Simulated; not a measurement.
**C3H2O: up Jacob's ladder to CCSD(T)**

How much do the methods differ for C3H2O? The plan is to run it at one geometry with functionals of several rungs and with coupled cluster. The yardstick is the atomisation energy at the CCSD(T) limit.

The runs use an electronic-structure code, Gaussian basis; functionals in def2-TZVPP, the program's frozen cores in correlated methods.

The runs, in order: LDA (SPW92), PBE-D4, revPBE-D4, BLYP-D4, r2SCAN-D4, B97M-V, PBE0-D4, B3LYP-D4, r2SCANh-D4, r2SCAN0-D4, HSE06-D4, BHLYP-D4, CAM-B3LYP-D4, LC-ωPBE, ωB97X-V, ωB97M-V, B2PLYP, PBE-QIDH; CCSD(T)/def2-SVP; CCSD(T)/def2-TZVPP; MP2/def2-QZVPP; extrapolation to the limit; RPA on PBE.

### Step 1. The relaxed structure

The geometry comes from an earlier relaxation with PBE0-D4 in a triple-zeta def2 set; it is a stationary point.

6 atoms, charge 0, spin multiplicity 1.

Atoms are counted from 1 here; the program's logs count them from 0.

Bond lengths: C1–C2 1.202 Å, C1–H5 1.066 Å, C2–C3 1.444 Å, C3–O4 1.202 Å, C3–H6 1.106 Å. Angles: C2–C1–H5 178.9°, C1–C2–C3 177.4°, C2–C3–O4 123.9°, C2–C3–H6 114.4°, O4–C3–H6 121.7°.

### Step 2. LDA

This LDA is Slater exchange with PW92 correlation.

in.yaml reads:

```yaml
crystal:
  periodic: [false, false, false]
  atoms:
    - {symbol: C, position_ang: [-0.362079, 1.068342, -1.031799]}
    - {symbol: C, position_ang: [-0.096163, 0.205637, -0.238589]}
    - {symbol: C, position_ang: [0.272756, -0.794911, 0.734417]}
    - {symbol: O, position_ang: [-0.319130, -1.829926, 0.889380]}
    - {symbol: H, position_ang: [-0.613264, 1.822432, -1.741530]}
    - {symbol: H, position_ang: [1.159980, -0.535674, 1.342021]}
basis:
  gaussian: {orbitals: def2-TZVPP}
hamiltonian: {xc: lda}
output: {orbitals: {seedname: orbitals}}
```

The runs that follow: PBE-D4 (GGA); revPBE-D4 (GGA); BLYP-D4 (GGA); r2SCAN-D4 (meta-GGA); B97M-V (meta-GGA); PBE0-D4 (hybrid); B3LYP-D4 (hybrid); r2SCANh-D4 (hybrid); r2SCAN0-D4 (hybrid); HSE06-D4 (hybrid); BHLYP-D4 (hybrid); CAM-B3LYP-D4 (range-separated); LC-ωPBE-D4 (range-separated); ωB97X-V (range-separated); ωB97M-V (range-separated); B2PLYP (double hybrid); PBE-QIDH (double hybrid); CCSD(T) in def2-SVP; CCSD(T) in def2-TZVPP; MP2 in def2-QZVPP; RPA on PBE orbitals.

Q: Predict the results of all the runs planned. Wanted: atomisation energy, CCSD(T)/CBS; farthest beyond LDA; mean size of error, GGA; mean size of error, meta-GGA; mean size of error, hybrid; mean size of error, range-separated; mean size of error, double hybrid; gap, smallest and largest; T1 diagnostic.

As calculated:

| quantity | value |
| --- | --- |
| atomisation energy, CCSD(T)/CBS | 28.639 eV |
| functionals within 0.143 eV (0.5 %) | B97M-V, B3LYP-D4, CAM-B3LYP-D4, LC-ωPBE, ωB97X-V, ωB97M-V, B2PLYP, PBE-QIDH |
| farthest beyond LDA | PBE-D4 (+1.477 eV) |
| mean size of error, GGA | 0.842 eV |
| mean size of error, meta-GGA | 0.165 eV |
| mean size of error, hybrid | 0.509 eV |
| mean size of error, range-separated | 0.085 eV |
| mean size of error, double hybrid | 0.048 eV |
| gap, smallest and largest | 3.12 eV (LDA (SPW92)), 11.24 eV (LC-ωPBE) |
| T1 diagnostic | 0.0158 |
| triples share of the correlation energy | 4.8 % |

The LDA atomisation energy is off by 5.141 eV (18 %): it overbinds. PBE-D4 is off by +1.477 eV. Double hybrids carry the basis error of their MP2 part in triple zeta, and no dispersion term here, so their miss is partly the set-up's. The rungs double hybrid, range-separated miss on average by less than the doubt on the reference (0.143 eV), so they tie; GGA functionals have the largest mean beyond LDA (0.842 eV). The reference freezes the cores and leaves out relativity and excitations past (T), so misses under about 0.143 eV can't be ranked. Hartree-Fock recovers 69 % of the binding; the rest is correlation. CCSD(T) in def2-SVP is off by -1.179 eV, more than most functionals: a good method in a small basis is no reference. The gap grows from 3.1 to 11.2 eV across the functionals, mostly with the share of exact exchange. The restricted reference is unstable towards a spin-broken one.

**Sources of the measured values.**

Propynal (HC≡C–CHO), free molecule: measured structure, rotational constants and dipole moment

Rotational spectroscopy gives the most precise data. A least-squares fit to Fourier-transform microwave and millimetre-wave lines of the main isotopologue in the gas phase, new lines being combined with literature ones, yields A = 68035.25798 ± 0.00032 MHz, B = 4826.223741 ± 0.000022 MHz and C = 4499.591856 ± 0.000023 MHz (S reduction, Iʳ representation) [2]. An earlier fit tabulated beside it differs by about 1 kHz in A and 0.1 kHz in B and C [2]. The constants belong to the ground vibrational state, and zero-point motion changes them by far more than these uncertainties, so constants computed from an equilibrium geometry need a vibrational correction before comparison.

Electron diffraction on the gas, analysed together with microwave data, gives the individual bond lengths and angles. A reference work lists these thermal-average (r_g) distances from a 1972 study: C≡C 1.211 ± 0.006 Å, C=O 1.214 ± 0.005 Å, C–C 1.4527 ± 0.0023 Å, acetylenic C–H 1.085 ± 0.007 Å and aldehyde C–H 1.130 ± 0.006 Å [1]. The C≡C and C=O lengths differ by less than their uncertainties, whereas the aldehyde C–H bond is clearly longer than the acetylenic one.

The angles from the same study refer to the zero-point average structure: C–C=O is 124.2 ± 0.2°, O=C–H 122.1 ± 0.8° and C≡C–C 178.6 ± 0.3° [1]. The chain is thus slightly bent, with the triple bond anti to C=O [1]. Because distances and angles are averaged differently, they do not form a single consistent geometry.

For the total electric dipole moment, a reference work gives 2.47 D [3], slightly above the usual value of about 2.4 D.

Sources

[1] a printed reference work, on gas-phase structures of small organic molecules
[2] "High Spectral Resolution Observations of Propynal (HCCCHO) towards TMC-1 from the GOTHAM Large Program on the Green Bank Telescope" (2024, arXiv:2409.16435)
[3] a printed reference work, on electric dipole moments of carbon-containing molecules

Timing: 21 of the runs behind this (inputs of 6 atoms) took 0.65 to 25 s of wall time each (median 3.5 s), on 2 threads of AMD EPYC 7R13 (where recorded). Of these: LC-wPBE-D4/def2-TZVPP single point, 1.4 s; BHLYP-D4/def2-TZVPP single point, 2.4 s; CCSD(T)/def2-SVP single point, 3.3 s; r2SCAN0-D4/def2-TZVPP single point, 3.7 s; B97M-V/def2-TZVPP single point, 7.5 s; CCSD(T)/def2-TZVPP single point, 25 s. Launch command of the longest: `dft run in.yaml --threads 2 --pin off --events-out ev --progress --plain --max-ram 32768MiB --backend cpu`. This isn't a like-for-like benchmark. Some hosts were shared with other jobs. The program was a development build.
